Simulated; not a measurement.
# SrO: lattice vibrations and screening

This session takes SrO and sets out to tighten the relaxation for response calculations, compute its response and get the zone-centre modes.

Method: DFT PBEsol, scalar-relativistic, plane waves, PAW.

2 further runs of the same task are left out: 2 set aside as unsound or not needed.

**What was measured.**

A printed reference work, data compilation reports, for a bulk crystal of SrO: infrared line 227 cm⁻¹; lattice constant a 5.1602 Å at 298.15 K.

The runs below are set against these values where they give the same quantity.

## Step 1: The starting structure

The structure is cubic, space group Fm-3m (No. 225). Conventional cell: a = 5.122 Å, b = 5.122 Å, c = 5.122 Å, α = 90.00°, β = 90.00°, γ = 90.00°. Around Sr (site symmetry m-3m) lie 6 O at 2.56 Å. O (site symmetry m-3m) has 6 Sr at 2.56 Å as nearest neighbours.

As a file:

```xyz
2
Lattice="0.0000 2.5612 2.5612 2.5612 0.0000 2.5612 2.5612 2.5612 0.0000" Properties=species:S:1:pos:R:3 pbc="T T T"
Sr    0.0000    0.0000    0.0000
O     2.5612    2.5612    2.5612
```

This cell was relaxed beforehand with the same method: volume 16.80 Å³/atom, gap on the mesh 3.20 eV.

## Step 2: A stricter relaxation

The response runs start from a cell at rest, found with their own mesh and filling of the bands.

The input, input.yaml:

```yaml
crystal:
  lattice:
    - [0.0, 2.5611919948, 2.5611919948]
    - [2.5611919948, 0.0, 2.5611919948]
    - [2.5611919948, 2.5611919948, 0.0]
  atoms:
    - { symbol: Sr, position: [0.0, 0.0, 0.0] }
    - { symbol: O, position: [0.5, 0.5, 0.5] }
basis:
  ecutwfc: 420
kpoints:
  mp_grid: { grid: [8, 8, 8] }
hamiltonian:
  xc: pbesol
scf:
  occupations: { method: fixed }
output:
  forces: true
  stress: true
  eigenvalues: true
  write_density: true
  write_potential: true
  elf: true
  volumetric_format: npy
relax:
  adjacent_minimum: "off"
  f_tol: 0.001
  max_steps: 60
  cell: { stress_tol: 0.01 }
```

On the command line:

```bash
> dft run input.yaml --threads 1 --pin off --max-ram 1228MiB --backend cpu --events-out ev --progress --plain --runs-dir out
```

The log of the run:

```text
Warning: RAYON_NUM_THREADS=1 ignored (pool sized by the plan → 1); use --threads N
Engine: dft, aarch64-unknown-linux-gnu
Pseudopotentials: kind: paw
Pseudopotential: Sr, paw, valence charge 10, recommended cutoff 420 eV (normal), Sr.paw
Pseudopotential: O, paw, valence charge 6, recommended cutoff 420 eV (normal), O.paw
Functional definition: PBEsol
  exchange = pbesol_x
  correlation = pbesol_c
Crystal: 2 atoms, lattice volume = 33.601 Å³
Basis set: ecut = 420 eV, 645 PW (Γ), exchange–correlation on 50×50×50 points (8 copies of the dense FFT grid, shifted against one another)
Bands: 12, of which v1, the nominal top of the filled ones, is band 8 counted from 1 (7 counted from 0)
Symmetry: 48 space group operations
Space group: Fm-3m (ITA 225), of the structure as read, at distance tolerance 3.2e-5 Å
k-points: 29 of 512
Non-local potential: Sr, projectors of the file, l = 0: 3, l = 1: 2, l = 2: 2
Non-local potential: O, projectors of the file, l = 0: 2, l = 1: 2, l = 2: 1
PAW form: soft (Blöchl's): semilocal exchange-correlation on the pseudo side does not see the compensation charge
PAW frozen core: Sr, regenerated for the run's functional, and the local potential with it (the file was generated under x = pbe(κ = 0.804, μ = 0.2195149727645171), c = pbe(β = 0.06672455060314922))
PAW frozen core: O, regenerated for the run's functional, and the local potential with it (the file was generated under x = pbe(κ = 0.804, μ = 0.2195149727645171), c = pbe(β = 0.06672455060314922))
PAW one-centre angular grid: Sr, 110 points (default); XC on 64 Gauss nodes
PAW one-centre angular grid: O, 110 points (default); XC on 64 Gauss nodes
Initial density: superposition of atomic densities (neutral atoms: chi_scale 0, normalization atom), corrected by the library's trained network
Initial wavefunctions: pseudopotential atomic-orbital guess
Functional: x = pbesol(κ = 0.804, μ = 0.12345679012345678), c = pbesol(β = 0.046)
SCF iter   1: F=—  HF=-4056.131057 eV  |F-HF|=—  |Δ(HF+E_count)|=         —  Δρ=1.45e-2  dr2=6.74e-2  ethr=1.77e-3  ⟨swp⟩=5.8  Hψ=2232  notcnv=0  defer=50
preconditioner: auto → none  [insulator: Δε(μ)=2.957 eV  Ē_g=16.046 eV  n_scr=8 (ndim 8)  ℏωp=24.0 eV  f_vac=0.000  ε∞_Penn≈3.2]
SCF iter   2: F=—  HF=-4056.129182 eV  |F-HF|=—  |Δ(HF+E_count)|=   1.87e-3  Δρ=1.41e-2  dr2=5.94e-2  ethr=4.21e-4  ⟨swp⟩=2.0  Hψ=776  notcnv=0  defer=55
SCF iter   3: F=—  HF=-4056.115543 eV  |F-HF|=—  |Δ(HF+E_count)|=   1.36e-2  Δρ=8.44e-4  dr2=2.09e-4  ethr=3.71e-4  ⟨swp⟩=2.0  Hψ=488  notcnv=0  defer=49
SCF iter   4: F=—  HF=-4056.115562 eV  |F-HF|=—  |Δ(HF+E_count)|=   1.95e-5  Δρ=3.44e-4  dr2=1.46e-5  ethr=1.31e-6  ⟨swp⟩=2.0  Hψ=587  notcnv=0  defer=56
SCF iter   5: F=—  HF=-4056.115569 eV  |F-HF|=—  |Δ(HF+E_count)|=   6.15e-6  Δρ=7.28e-5  dr2=1.42e-6  ethr=9.13e-8  ⟨swp⟩=2.1  Hψ=575  notcnv=0  defer=33
SCF iter   6: F=-4056.115568 eV  HF=-4056.115568 eV  |F-HF|=5.57e-8  |Δ(HF+E_count)|=   4.01e-7  Δρ=1.77e-5  dr2=7.52e-8  ethr=6.25e-10  ⟨swp⟩=11.3  Hψ=3086  notcnv=0
SCF 1 converged in 6 iterations: F = -4056.115568 eV  dr2 = 7.52e-8
relax step   1: F+E_penalty+E_count = -4056.11556817 eV  Δ(F+E_penalty+E_count) = +0.000e0 eV  max|allowed force component| = 9.151e-29 eV/Å  Δτ_max = 0.0000 Å  P = -0.001 GPa  Ω = 33.601 Å³  (6 SCF iters, dr2 threshold 1.00e-7 eV, accepted)
Initial density: handed on by an earlier stage of this run
Initial wavefunctions: pseudopotential atomic-orbital guess (no wavefunctions were taken with the density)
iter 1 solved again at ethr=1.33e-6 eV; its pass at ethr=3.10e-3 eV (dr2=2.13e-4 eV) is discarded
SCF iter   1: F=—  HF=-4056.115566 eV  |F-HF|=—  |Δ(HF+E_count)|=         —  Δρ=1.76e-5  dr2=7.50e-8  ethr=1.33e-6  ⟨swp⟩=3.1  Hψ=3149  notcnv=0  defer=56
eigensolver tolerance schedule: the retry pair's looser diagonalisation over-reported the residual by 2840.37 of it (diagonalisation noise at an unbounded share of the residual, at the tolerance the schedule requests for it); recorded, not acted on — ethr = c·dr2/N_el stays at c = 1.0e-1
preconditioner: auto → none  [insulator: Δε(μ)=3.196 eV  Ē_g=16.132 eV  n_scr=8 (ndim 8)  ℏωp=24.0 eV  f_vac=0.000  ε∞_Penn≈3.2]
SCF iter   2: F=—  HF=-4056.115568 eV  |F-HF|=—  |Δ(HF+E_count)|=   2.48e-6  Δρ=8.37e-6  dr2=2.49e-8  ethr=4.69e-10  ⟨swp⟩=3.1  Hψ=739  notcnv=0  defer=54
SCF iter   3: F=—  HF=-4056.115568 eV  |F-HF|=—  |Δ(HF+E_count)|=   4.66e-9  Δρ=4.26e-6  dr2=3.96e-9  ethr=1.55e-10  ⟨swp⟩=2.0  Hψ=435  notcnv=0  defer=54
SCF iter   4: F=—  HF=-4056.115568 eV  |F-HF|=—  |Δ(HF+E_count)|=  4.54e-10  Δρ=1.39e-6  dr2=3.38e-10  ethr=2.48e-11  ⟨swp⟩=2.0  Hψ=443  notcnv=0  defer=54
SCF iter   5: F=—  HF=-4056.115568 eV  |F-HF|=—  |Δ(HF+E_count)|=  1.05e-10  Δρ=3.76e-7  dr2=2.51e-11  ethr=2.11e-12  ⟨swp⟩=2.1  Hψ=434  notcnv=0  defer=54
SCF iter   6: F=-4056.115568 eV  HF=-4056.115568 eV  |F-HF|=2.73e-12  |Δ(HF+E_count)|=  2.73e-12  Δρ=5.94e-8  dr2=5.67e-13  ethr=1.00e-12  ⟨swp⟩=8.2  Hψ=2383  notcnv=0
SCF 2 converged in 6 iterations: F = -4056.115568 eV  dr2 = 5.67e-13
relax step   2: F+E_penalty+E_count = -4056.11556820 eV  Δ(F+E_penalty+E_count) = -3.469e-8 eV  max|allowed force component| = 7.258e-29 eV/Å  Δτ_max = 0.0000 Å  P = -0.001 GPa  Ω = 33.601 Å³  stress off target by 1.03e-3 GPa  SCF on the basis re-selected at this cell (its energy is not comparable with the rows above)  (6 SCF iters)
basis re-selected at this cell: Δ(F+E_penalty+E_count) = -3.469e-8 eV, ΔP = -0.000 GPa vs the last step (what re-selecting the basis moved, of the pressure what is left beyond the Pulay correction that the steps carried, after the strain that the cell walked since its last selection, with what the two solves' SCF thresholds leave and, on support functions, any second-order correction that the steps lacked; it is no measure of the basis error at this ecutwfc). This SCF's stress stands 1.03e-3 GPa from its target on what of the cell is left free (relax.cell.stress_tol is 1.00e-2 GPa) and its largest allowed force component is 7.26e-29 eV/Å (relax.f_tol is 1.00e-3 eV/Å): within both
SCF converged after 6 iterations
Free energy (F): -4056.115568 eV
Harris-Foulkes:  -4056.115568 eV  (|F-HF|=2.73e-12)
Internal energy: -4056.115568 eV  (E = F + TS)
E sigma→0 (E₀):  -4056.115568 eV
Fermi energy:    7.888055 eV
--- Per-component energies (eV) ---
  E_band       = -57.291995
  E_kinetic    = 422.319141
  E_local      = -857.574306  (includes V_loc(G=0)·N_el)
  E_nonlocal   = 251.845178
  E_hartree    = 230.349524
  E_xc         = -246.568769
  E_vxc        = -257.732698  (∫ρ·V_xc dr)
  E_paw        = -2796.430861  (= ΣΔE_a)
  E_vpaw       = -76.850771  (= ΣTr[D̂ρ^β])
  E_aug_tail   = 0.002404  (compensation charges beyond the density's cutoff)
  E_ewald      = -1060.227515
  E_core_change = 0.169635  (= ΣΔE_core)
  E_smearing   = -0.000000  (= −TS)
  E_closure    = 0.000000  (closes the sum)
  Σ components = -4056.115568   (vs F -4056.115568, Δ=0.00e0)
--- Forces (eV/Å), atoms counted from 1 ---
  atom   1  Sr    -0.00000000     0.00000000    -0.00000000
  atom   2  O      0.00000000    -0.00000000     0.00000000
  max |Σ_I F_I| component: 1.33e-28 eV/Å
--- Stress (GPa, compression-positive) ---
       -0.001025       0.000000       0.000000
       -0.000000      -0.001025      -0.000000
        0.000000       0.000000      -0.001025
  P = ⅓ Tr σ = -0.0010 GPa (-0.010 kbar)
--- Band table (eV; the first three rows and the last of 29) ---
  k-point 0: bands = ["-24.2373", "-7.0965", "-5.8779", "-5.8779", "-5.8779", "7.8881", "7.8881", "7.8881", "11.8196", "14.1242", "14.1242", "14.1242"]
  k-point 1: bands = ["-24.2158", "-7.4543", "-5.8907", "-5.8907", "-5.5732", "7.4215", "7.6891", "7.6891", "12.5330", "13.9477", "14.4340", "14.4340"]
  k-point 2: bands = ["-24.1633", "-8.0335", "-5.9212", "-5.9212", "-5.1229", "6.5789", "7.2597", "7.2597", "13.8626", "14.0842", "15.2796", "15.2796"]
  k-point 28: bands = ["-24.0424", "-7.7656", "-6.5996", "-6.5996", "-5.3146", "6.7456", "7.4782", "7.4782", "13.8816", "13.8816", "16.6261", "19.2141"]
--- Relaxed structure (1 steps of the walk, 1 accepted, 1 SCFs on fresh bases) ---
  F+E_penalty+E_count = -4056.11556820 eV   max|allowed force component| = 7.258e-29 eV/Å   (the final SCF, on the basis selected at the relaxed cell)
  cell:  # Å, volume = 33.6013 Å³
    - [0.0, 2.5611919948, 2.5611919948]
    - [2.5611919948, 0.0, 2.5611919948]
    - [2.5611919948, 2.5611919948, 0.0]
  atoms:
    - { symbol: Sr, position: [0.0, 0.0, 0.0] }
    - { symbol: O, position: [0.49999999999999994, 0.49999999999999994, 0.49999999999999994] }
```

Run time: 3.8 s. Hardware: 1 thread of an Arm CPU, shared host; peak memory 0.34 GiB.

Relaxation path:

```
step  energy from step 1 (eV/cell)  largest force component (eV/Å)  pressure (GPa)  volume (Å³)
   1                        0.0000                          0.0000            0.00        33.60
   2                        0.0000                          0.0000            0.00        33.60
```

Step 1 is the start. Step 2 repeats the geometry before it on a plane-wave basis chosen anew for that cell, so its energy need not be comparable with the rows above.

Lengths and angles in the start's conventional setting:

|  | before | after | change |
| --- | --- | --- | --- |
| a (Å) | 5.122 | 5.122 | 0.0 % |
| b (Å) | 5.122 | 5.122 | 0.0 % |
| c (Å) | 5.122 | 5.122 | 0.0 % |
| volume (Å³/atom) | 16.80 | 16.80 | 0.0 % |
| shortest distance (Å) | 2.561 | 2.561 | 0.0 % |
| space group (0.01 Å) | Fm-3m | Fm-3m | same |

The run keeps the 48 symmetry operations of the start, so it could not have lowered the symmetry.

The maps below are laid out on this run's own conventional cell (a, b, c = 5.122, 5.122, 5.122 Å).

Density in a lattice plane of the grid's cell (edges 5.12 and 5.12 Å, at 0.000 of the third edge), which holds Sr and O.

Values in e/Å³, 12 rows by 12 columns:
```
2.64 2.31 0.75 0.20 0.43 1.96 4.05 1.95 0.43 0.20 0.75 2.31
1.15 0.75 0.23 0.09 0.17 0.43 0.67 0.43 0.17 0.09 0.23 0.75
0.27 0.20 0.09 0.06 0.09 0.20 0.27 0.20 0.09 0.06 0.09 0.20
0.67 0.43 0.17 0.09 0.23 0.75 1.15 0.75 0.23 0.09 0.17 0.43
4.05 1.96 0.43 0.20 0.75 2.31 2.64 2.31 0.75 0.20 0.43 1.95
7.21 4.05 0.67 0.27 1.15 2.64 1.06 2.64 1.15 0.27 0.67 4.05
4.05 1.95 0.43 0.20 0.75 2.31 2.64 2.31 0.75 0.20 0.43 1.96
0.67 0.43 0.17 0.09 0.23 0.75 1.15 0.75 0.23 0.09 0.17 0.43
0.27 0.20 0.09 0.06 0.09 0.20 0.27 0.20 0.09 0.06 0.09 0.20
1.15 0.75 0.23 0.09 0.17 0.43 0.67 0.43 0.17 0.09 0.23 0.75
2.64 2.31 0.75 0.20 0.43 1.95 4.05 1.96 0.43 0.20 0.75 2.31
1.06 2.64 1.15 0.27 0.67 4.05 7.21 4.05 0.67 0.27 1.15 2.64
```
Columns run along the first of these edges and rows up along the second, over one cell in 12 and 12 even steps from the bottom left corner. Atoms in the plane (fractional): Sr at (0.00, 0.00), Sr at (0.50, 0.50), O at (0.00, 0.50), O at (0.50, 0.00).

ELF in the same plane.

Ten even steps from ' ' (0.00) to '@' (0.85):
```
::==%%@@%%==..--##@@@@##**##@@@@##--..==%%@@%%==
%%@@@@@@##--..--**@@@@@@@@@@@@@@**--..--##@@@@@@
@@@@@@##==..  ::++##%%@@@@@@%%##++::  ..==##@@@@
**++==::..    ..::--==========--::..    ..::==++
........          ..............          ......
======--::..    ..::==++**++==::..    ..::--====
@@@@%%##++::  ..==##@@@@@@@@@@##==..  ::++##%%@@
@@@@@@@@**--..--##@@@@@@%%@@@@@@##--..--**@@@@@@
**##@@@@##--..==%%@@%%==::==%%@@%%==..--##@@@@##
::++%%@@##--..==@@@@##..  ..##@@@@==..--##@@%%++
**##@@@@##--..==%%@@%%==::==%%@@%%==..--##@@@@##
@@@@@@@@**--..--##@@@@@@%%@@@@@@##--..--**@@@@@@
@@@@%%##++::  ..==##@@@@@@@@@@##==..  ::++##%%@@
======--::..    ..::==++**++==::..    ..::--====
........          ..............          ......
**++==::..    ..::--==========--::..    ..::==++
@@@@@@##==..  ::++##%%@@@@@@%%##++::  ..==##@@@@
%%@@@@@@##--..--**@@@@@@@@@@@@@@**--..--##@@@@@@
::==%%@@%%==..--##@@@@##**##@@@@##--..==%%@@%%==
  ..##@@@@==..--##@@%%++::++%%@@##--..==@@@@##..
```
Columns run along the first of these edges and rows up along the second, over one cell in 24 and 20 even steps from the bottom left corner. Atoms in the plane (fractional): Sr at (0.00, 0.00), Sr at (0.50, 0.50), O at (0.00, 0.50), O at (0.50, 0.00).

Both are smooth fields of the valence electrons: close to the nuclei they are not physical.

Outside the cores ELF peaks at 0.83 in the shell around O, 0.7 Å from O.

(Part 1 of 2 ends here.)

Hardware used for the timed run behind this: one thread of Arm Neoverse N1. The machine was shared, and the program was a development build.
